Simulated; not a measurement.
# TiO2: an internal coordinate against the cell

A grid of calculations on TiO₂ (I4_1/amd, No. 141; 6 atoms in the cell), to see where the energy is lowest and how it rises around there.

Program: an electronic-structure code. Level of theory: DFT PBE+U, scalar-relativistic, plane waves, PAW. These are calculated values, not measurements.

16 further runs of the same task are left out: 16 set aside as unsound or not needed.

**Measured values to compare with.**

**Q: What are the cell and the bond lengths?**

A: Anatase is tetragonal, space group I4₁/amd, with compiled cell edges a = 3.7842 Å and c = 9.5146 Å [6]. A compiled EXAFS result, taken at the Ti K edge, puts the six nearest oxygens at an average of 1.97 Å from titanium [7]; the shell in fact consists of four shorter and two slightly longer bonds. The handbook density of 3.84 g/cm³ [8] is a little over 1% below what this cell implies for stoichiometric TiO₂. The density therefore suits a rough check only.

**Q: Where does direct optical absorption set in?**

A: Ellipsometry at 20 K on an undoped single crystal shows a sharp peak at 3.79 eV for light polarized perpendicular to c, with an Urbach tail below it, and a broader feature at 4.61 eV [5]. For light polarized along c the peak is at 4.13 eV [5]. The 3.79 and 4.13 eV peaks stay in place in a crystal n-doped to 2 × 10¹⁹ cm⁻³ [5]. The source reports strongly bound excitons in anatase [5], so the 3.79 eV peak is not the direct quasiparticle gap, which lies higher by roughly 0.2 eV. The smallest gap is indirect and lies below the peak.

**Q: Where are the Raman lines?**

A: In a commercial powder with crystallites of about 200 nm, excited at 514.5 nm, the Eg modes are at 143.0 (at 298 K), 197.8 and 638.4 cm⁻¹, and the lower B1g mode is at 394.8 cm⁻¹, all at room temperature and within ±0.6 cm⁻¹ [2]. A single position, 516.1 cm⁻¹, is given for both A1g and the upper B1g mode [2], so it cannot test the splitting between them.

**Q: How do the infrared modes respond to strain?**

A: Single-crystal values quoted from earlier work put the two transverse Eu modes at 262.0 and 435 cm⁻¹, and the A2u mode at 367 cm⁻¹ [9]. Epitaxial films on (110) NdGaO₃, stretched in the plane and compressed along c, have lower Eu frequencies at room temperature. In a 20 nm film strained by 1.67% along a and 1.44% along b, the lower mode is at 242.7 or 244.6 cm⁻¹, depending on polarization, and the upper one at 425.8 or 424.9 cm⁻¹ [9]. In films of 80 and 100 nm, with strains of 0.8% or less, the lower mode lies between 252.8 and 257.3 cm⁻¹ [9]. The source regards the shifts in these two films as equal within error, and argues from the small Eu shifts that a dramatic softening of the A2u mode is unlikely [9].

**Q: What is its thermochemistry at room temperature?**

A: Compiled values give an enthalpy of formation from the elements of −224.6 kcal/mol at 298.15 K [1], a standard entropy of 49.9 J/(mol K) at 298 K [3] and a heat capacity Cp of 55.3 J/(mol K) at 298.15 K [4]. The enthalpy is too coarse a test for the energy difference between anatase and rutile, which is only a few kJ/mol.

Sources

[1] a printed reference work, on thermochemical properties of inorganic elements and compounds
[2] "Contactless Temperature Sensing at the Microscale Based on Titanium Dioxide Raman Thermometry" (2021, doi:10.3390/bios11040102)
[3] a printed reference work, on thermochemistry of titanium hydride, halides, oxides, carbide, nitride
[4] a printed reference work, on heat capacities of inorganic compounds
[5] "Strongly bound excitons in anatase TiO2 single crystals and nanoparticles" (2016, arXiv:1601.01244)
[6] a printed reference work, on octahedral connectivity and titanium dioxide polymorph structures
[7] a printed reference work, on structure of silica sonogels and aerogels
[8] a printed reference work, on physical properties and thermochemistry of common oxides
[9] "No clear evidence of ferroelectric order in tensile-strained anatase-TiO2 thin films grown on (110) NdGaO3 substrates" (2016, arXiv:1602.02571)

Compared below:

A printed reference work, textbook reports, for a bulk crystal of TiO2: lattice constant a 3.7842 Å; lattice constant c 9.5146 Å.

The results are compared with them further down.

## (1) The system as given

The structure is tetragonal, space group I4_1/amd (No. 141). Conventional cell: a = 3.785 Å, b = 3.785 Å, c = 9.514 Å, α = 90.00°, β = 90.00°, γ = 90.00°. Ti (site symmetry -4m2) has 6 O at 1.94 to 1.97 Å as nearest neighbours. Around O (site symmetry 2mm) lie 3 Ti at 1.94 to 1.97 Å.

As a file:

```
CELL_PARAMETERS angstrom
-1.89250 1.89250 4.75700
1.89250 -1.89250 4.75700
1.89250 1.89250 -4.75700
ATOMIC_POSITIONS crystal
Ti 0.00000 0.00000 0.00000
Ti 0.75000 0.25000 0.50000
O 0.20660 0.20660 0.00000
O 0.95660 0.45660 0.50000
O 0.54340 0.04340 0.50000
O 0.79340 0.79340 0.00000
```

The structure comes from the Crystallography Open Database.

## (2) Quick check of gap, pressure and forces

The input, input.yaml:

```yaml
crystal:
  lattice:
    - [-1.8925, 1.8925, 4.757]
    - [1.8925, -1.8925, 4.757]
    - [1.8925, 1.8925, -4.757]
  atoms:
    - { symbol: Ti, position: [0.0, 0.0, 0.0], spin: 1.0 }
    - { symbol: Ti, position: [0.75, 0.25, 0.5], spin: 1.0 }
    - { symbol: O, position: [0.2066, 0.2066, 0.0] }
    - { symbol: O, position: [0.9566, 0.4566, 0.5] }
    - { symbol: O, position: [0.5434, 0.0434, 0.5] }
    - { symbol: O, position: [0.7934, 0.7934, 0.0] }
basis:
  ecutwfc: 520.0
kpoints:
  mp_grid: { grid: [6, 6, 6] }
hamiltonian:
  xc: pbe
  hubbard: { sites: [{ species: Ti, l: d, u_eff: 4.0 }] }
scf:
  occupations: { method: gaussian, width: 0.1 }
  lower_state_search: "off"
output:
  forces: true
  stress: true
  eigenvalues: true
  populations: true
magnetization:
  spin_polarized: true
```

On the command line:

```console
$ dft run input.yaml --threads 2 --pin off --max-ram 4096MiB --backend cpu --events-out ev --progress --plain --runs-dir out
```

Log (excerpt; [...] marks lines left out):

```text
[...]
SCF converged after 15 iterations
Magnetization: 0.0000 μB (24.0000 up, 24.0000 down)
Absolute magnetization: 0.0000 μB (∫|ρ↑−ρ↓|, with the PAW one-centre terms)
Spin contamination: 0.0000 ħ² per cell (⟨S²⟩ above its minimum at these occupations)
Per-site moments (μB) at R_I (Å): [(-1.4740736948063068e-6, 0.7990210114819828), (-1.4740736948697805e-6, 0.7990210114819828), (9.279923390801687e-7, 0.7990210114819828), (9.279923390455504e-7, 0.7990210114819828), (9.279923389906064e-7, 0.7990210114819828), (9.279923391396823e-7, [...]
Free energy (F): -7270.787740 eV
[...]
E sigma→0 (E₀):  -7270.787740 eV
Fermi energy:    8.931801 eV
[...]
--- Forces (eV/Å), atoms counted from 1 ---
[...]
  atom   4  O     -0.00000000    -0.00000000     0.30494762
  atom   5  O     -0.00000000    -0.00000000    -0.30494762
  atom   6  O      0.00000000    -0.00000000    -0.30494762
[...]
--- Stress (GPa, compression-positive) ---
        8.170486      -0.000000       0.000000
       -0.000000       8.170486      -0.000000
        0.000000      -0.000000      11.656574
  P = ⅓ Tr σ = 9.3325 GPa (93.325 kbar)
--- Band table (eV; the first three rows and the last of 60) ---
[...]
Occupation matrices written to <dir>
--- Löwdin populations: 6 sites ---
  site symbol       q [e]    m [muB]
     0     Ti     10.4946    -0.0000
     1     Ti     10.4946    -0.0000
     2      O      6.7063     0.0000
     3      O      6.7063     0.0000
     4      O      6.7063     0.0000
     5      O      6.7063     0.0000
  spilling = 0.003864 (of n_electrons = 48.000000)
```

Run time: 30 s. Hardware: 2 threads of Intel Xeon at 2.50GHz (Skylake/Cascade Lake), shared host; peak memory 0.54 GiB.

Per atom:

```tsv
atom	Löwdin electrons
Ti1	10.49
Ti2	10.49
O3	6.71
O4	6.71
O5	6.71
O6	6.71
```

The Löwdin counts miss 0.19 of the 48 electrons, which the atomic orbitals do not span, so they are no charges.

From the probe: pressure 9.3 GPa, largest force 0.30 eV/Å, gap on this mesh 2.75 eV. 

(Continued in part 2 of 4.)
